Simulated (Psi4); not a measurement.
# HF/cc-pVTZ run of LiH (SMILES [LiH])

Aim: the vertical singlet–triplet gap of LiH at HF/cc-pVTZ, from 2 runs. 

The results are computed with Psi4 1.11.

**Experimental background.**

Lithium hydride, LiH, free molecule: measured properties

For the X ¹Σ⁺ ground state, reference works give an equilibrium bond length of 1.596 Å [7], with 1.59535 Å [9] and 1.60 Å [10] as further compiled values. The harmonic wavenumber ω_e is 1405.6 cm⁻¹ [7] or 1405.7 cm⁻¹ [6], and the rotational constant B_e is 7.514 cm⁻¹ [7]. Taken with the bond length, this B_e fits ⁷LiH. A rotational constant given simply as B, 7.51 cm⁻¹ [8], matches B_e and not the slightly smaller constant of the vibrational ground level.

The compiled dipole moments are 5.884 D [11], 5.88 D [10] and −5.882 D [12]. The last follows a convention in which a positive sign would put the negative charge on lithium [12], so its minus sign means Li⁺H⁻.

Three lines of the A ¹Σ⁺ – X ¹Σ⁺ system of ⁷LiH were measured by laser-induced fluorescence in a cold supersonic beam, with lithium supplied by laser ablation [5]. From v″ = 0 to v′ = 3, R(0) lies at 805798.1 GHz and R(1) at 805702.4 GHz; from v″ = 1 to v′ = 6, R(0) lies at 797837.6 GHz [5]. The wavemeter's absolute accuracy was ±0.6 GHz, and the frequencies agree with earlier tabulated ones or, for untabulated lines, with values from Dunham coefficients [5]. Each is a transition between single rovibrational levels, to be compared with a calculated level difference and not with a vertical excitation energy.

The compiled energy for dissociation into gaseous atoms is 56 kcal/mol at 0 K [3], and the bond enthalpy at 298 K is 56.91 ± 0.01 kcal/mol [1]. The zero-point energy, about 2 kcal/mol, has to be added to the 0 K value before it is compared with a calculated well depth. The standard enthalpy of formation of the gas is 139.2 kJ/mol [15], which is consistent with the 298 K bond enthalpy.

The compiled electron affinity is 0.342 ± 0.012 eV [4]. Two further compiled values belong to the deuterated molecule, LiD: a first ionization energy of 7.7 ± 0.1 eV [13], and a quadrupole coupling eqQ at the deuteron of 0.033 ± 0.001 MHz, from molecular beam resonance [14]. The isotope shift of the ionization energy is well below the quoted uncertainty.

One compiled dissociation energy, 2.43 eV, is labelled as a room-temperature value [2]. The label is doubtful, since the figure matches the 0 K energy and falls below the 298 K enthalpy.

Sources

[1] a printed reference work, on ionic radii and diatomic bond strengths tables
[2] a printed reference work, on covalent bonding in s-state diatomic molecules
[3] a printed reference work, on heats of formation and dissociation energies
[4] a printed reference work, on electron affinities of molecules and radicals
[5] "A supersonic beam of cold lithium hydride molecules" (2006, arXiv:physics/0612163)
[6] a printed reference work, on ab initio calculations of small molecule properties
[7] a printed reference work, on spectroscopic constants of diatomic molecules
[8] a printed reference work, on rotational energy levels and spectroscopy of linear molecules
[9] a printed reference work, on spectroscopic constants of diatomic molecules
[10] a printed reference work, on bond lengths and dipole moments of small molecules
[11] a printed reference work, on electric dipole moments of small molecules
[12] a printed reference work, on semiempirical orbital calculations compared with observed diatomic molecules
[13] a printed reference work, on gas-phase ionization energies and ion formation enthalpies
[14] a printed reference work, on hyperfine interactions from molecular beam resonance spectroscopy
[15] a printed reference work, on thermodynamic formation data for lead, lithium, magnesium compounds

This is context; the session makes no direct comparison.

## Step 1: Starting point

The species is LiH (2 atoms), meant as a singlet with charge 0. SMILES: `[LiH]`. The bond length is the measured one.

Bond lengths: Li1–H2 1.596 Å.

## Step 2: A single-point energy at HF/cc-pVTZ

job.in reads:

```
memory 1600 mb

molecule {
  0 1
  Li     0.00000000     0.00000000     0.00000000
  H      0.00000000     0.00000000     3.01543598
  units bohr
  symmetry c1
  no_reorient
  no_com
}

set basis cc-pVTZ
set puream true
set e_convergence 1e-09
set d_convergence 1e-08
set scf_type pk

energy_value, wavefunction = energy('scf', return_wfn=True)
oeprop(wavefunction, 'WIBERG_LOWDIN_INDICES', 'QUADRUPOLE', 'MAYER_INDICES', title='SCF')
```

On the command line:

```bash
$ psi4 -i job.in -o job.out -n 1
```

job.out:

```text
[...]
  Running in c1 symmetry.
[...]
  Nuclear repulsion =    0.994881012197778
[...]
  Multiplicity = 1
[...]
  Nalpha       = 2
  Nbeta        = 2
[...]
    Number of basis functions: 44
[...]
   @RHF iter   1:    -7.97290167971521   -2.67283e-01   2.43597e-03 DIIS/ADIIS
[...]
   @RHF iter   8:    -7.98664923435008   -7.03171e-12   3.36274e-09 DIIS
[...]
    Orbital Energies [Eh]
    ---------------------
    Doubly Occupied:
       1A     -2.446473     2A     -0.301278
    Virtual:
       3A     -0.000295     4A      0.034759     5A      0.034759
       6A      0.073336     7A      0.128837     8A      0.128837
       9A      0.130089    10A      0.187211    11A      0.210282
      12A      0.210282    13A      0.216164    14A      0.216164
      15A      0.300931    16A      0.451258    17A      0.468210
      18A      0.468210    19A      0.517934    20A      0.517934
      21A      0.529278    22A      0.529278    23A      0.537001
      24A      0.537001    25A      0.573443    26A      0.630231
[...]
  @RHF Final Energy:    -7.98664923435008
   => Energetics <=
    Nuclear Repulsion Energy =              0.9948810121977785
    One-Electron Energy =                 -12.4675574790271906
    Two-Electron Energy =                   3.4860272324793362
    Total Energy =                         -7.9866492343500761
[...]
 Multipole Moments:
 ------------------------------------------------------------------------------------
     Multipole            Electronic (a.u.)      Nuclear  (a.u.)        Total (a.u.)
 ------------------------------------------------------------------------------------
 L = 1.  Multiply by 2.5417464519 to convert [e a0] to [Debye]
 Dipole X            :         -0.0000000            0.0000000           -0.0000000
 Dipole Y            :          0.0000000            0.0000000            0.0000000
 Dipole Z            :         -5.3710280            3.0154360           -2.3555920
 Magnitude           :                                                    2.3555920
 L = 2.  Multiply by 1.3450342976 to convert [e a0^2] to [Debye ang]
 Quadrupole XX       :         -3.9301413            0.0000000           -3.9301413
 Quadrupole XY       :          0.0000000            0.0000000            0.0000000
[...]
```

It took 2.7 s on 1 thread of AMD EPYC 7R43 (Zen 3), shared host; peak memory 0.3 GiB.

## Step 3: The triplet: energy and forces at UHF/cc-pVTZ

hli.xyz reads:

```xyz
2
HLi
Li     0.000000     0.000000     0.000000
H      0.000000     0.000000     1.595700
```

job.py reads:

```python
import psi4

psi4.set_memory('1600 MB')
psi4.set_num_threads(1)
psi4.set_output_file('psi4.out', False)

with open('hli.xyz') as f:
    atoms = ''.join(f.readlines()[2:])
molecule = psi4.geometry('0 3\n' + atoms + 'symmetry c1\nno_reorient\nno_com')

psi4.set_options({
    'basis': 'cc-pVTZ',
    'reference': 'uhf',
    'puream': True,
    'e_convergence': 1e-09,
    'd_convergence': 1e-08,
    'scf_type': 'pk',
    'maxiter': 100,
})

e_tot, wfn = psi4.gradient('hf', molecule=molecule, return_wfn=True)
psi4.oeprop(wfn, 'MULLIKEN_CHARGES', 'MAYER_INDICES', 'LOWDIN_CHARGES', title='HF')
print('gradient / Eh bohr^-1')
print(e_tot.np.round(6))
print(f'energy = {wfn.energy():.10f} Eh')
```

On the command line:

```bash
$ python job.py
```

psi4.out:

```text
[...]
  Running in c1 symmetry.
[...]
  Nuclear repulsion =    0.994881012727956
[...]
  Multiplicity = 3
[...]
  Nalpha       = 3
  Nbeta        = 1
[...]
    Number of basis functions: 44
[...]
   @UHF iter   1:    -7.88138422877828   -1.75766e-01   2.38176e-03 DIIS/ADIIS
[...]
   @UHF iter  10:    -7.90257472344370   -4.25082e-12   2.16158e-09 DIIS
[...]
   @S^2 Observed:                2.000012546E+00
[...]
    Orbital Energies [Eh]
    ---------------------
    Alpha Occupied:
       1A     -2.492021     2A     -0.636036     3A     -0.174382
    Alpha Virtual:
       4A      0.018018     5A      0.018018     6A      0.039755
       7A      0.104480     8A      0.104480     9A      0.109955
      10A      0.161345    11A      0.185793    12A      0.185793
      13A      0.199755    14A      0.199755    15A      0.268329
      16A      0.369692    17A      0.440097    18A      0.440097
      19A      0.464009    20A      0.490177    21A      0.490177
      22A      0.515085    23A      0.515085    24A      0.520079
      25A      0.520079    26A      0.633400    27A      0.666646
[...]
  @UHF Final Energy:    -7.90257472344370
   => Energetics <=
    Nuclear Repulsion Energy =              0.9948810127279565
    One-Electron Energy =                 -12.0186941903565483
    Two-Electron Energy =                   3.1212384541848954
    Total Energy =                         -7.9025747234436956
  UHF NO Occupations:
  HONO-2 :    1  A 1.9999937
  HONO-1 :    2  A 1.0000000
[...]
 Multipole Moments:
 ------------------------------------------------------------------------------------
     Multipole            Electronic (a.u.)      Nuclear  (a.u.)        Total (a.u.)
 ------------------------------------------------------------------------------------
 L = 1.  Multiply by 2.5417464519 to convert [e a0] to [Debye]
 Dipole X            :         -0.0000000            0.0000000           -0.0000000
 Dipole Y            :          0.0000000            0.0000000            0.0000000
 Dipole Z            :         -1.2366254            3.0154360            1.7788106
 Magnitude           :                                                    1.7788106
[...]
  -Total Gradient:
     Atom            X                  Y                   Z
    ------   -----------------  -----------------  -----------------
       1       -0.000000000000     0.000000000000     0.030942496445
       2        0.000000000000    -0.000000000000    -0.030942496445
[...]
  Mulliken Charges: (a.u.)
   Center  Symbol    Alpha    Beta     Spin     Total
       1    LI     2.14952  1.00362  1.14590 -0.15314
       2     H     0.85048 -0.00362  0.85410  0.15314
   Total alpha =  3.00000, Total beta =  1.00000, Total charge =  0.00000
  Lowdin Charges: (a.u.)
   Center  Symbol    Alpha    Beta     Spin     Total
       1    LI     2.24866  0.98780  1.26086 -0.23646
       2     H     0.75134  0.01220  0.73914  0.23646
  Total alpha =  3.00000, Total beta =  1.00000, Total charge =  0.00000
[...]
```

Standard output:

```text
gradient / Eh bohr^-1
[[-0.        0.        0.030942]
 [ 0.       -0.       -0.030942]]
energy = -7.9025747234 Eh
```

Run time: 3.6 s. Hardware: 1 thread of AMD EPYC 7R43 (Zen 3), shared host; peak memory 0.3 GiB.

## Step 4: Results

At HF/cc-pVTZ:

```
                                        quantity        value
                           singlet: total energy  -7.98665 Eh
                          singlet: dipole moment       5.99 D
                            singlet: HOMO energy     -8.20 eV
                            singlet: LUMO energy     -0.01 eV
                          singlet: HOMO–LUMO gap      8.19 eV
                           triplet: total energy  -7.90257 Eh
                          triplet: dipole moment       4.52 D
     triplet: HOMO energy (highest over α and β)     -4.75 eV
      triplet: LUMO energy (lowest over α and β)     -1.34 eV
                                   triplet: ⟨S²⟩        2.000
               triplet: largest force on an atom   1.591 eV/Å
vertical energy of the triplet above the singlet     2.288 eV
```

In words: At this shape the triplet lies 2.29 eV (221 kJ/mol) above the singlet.
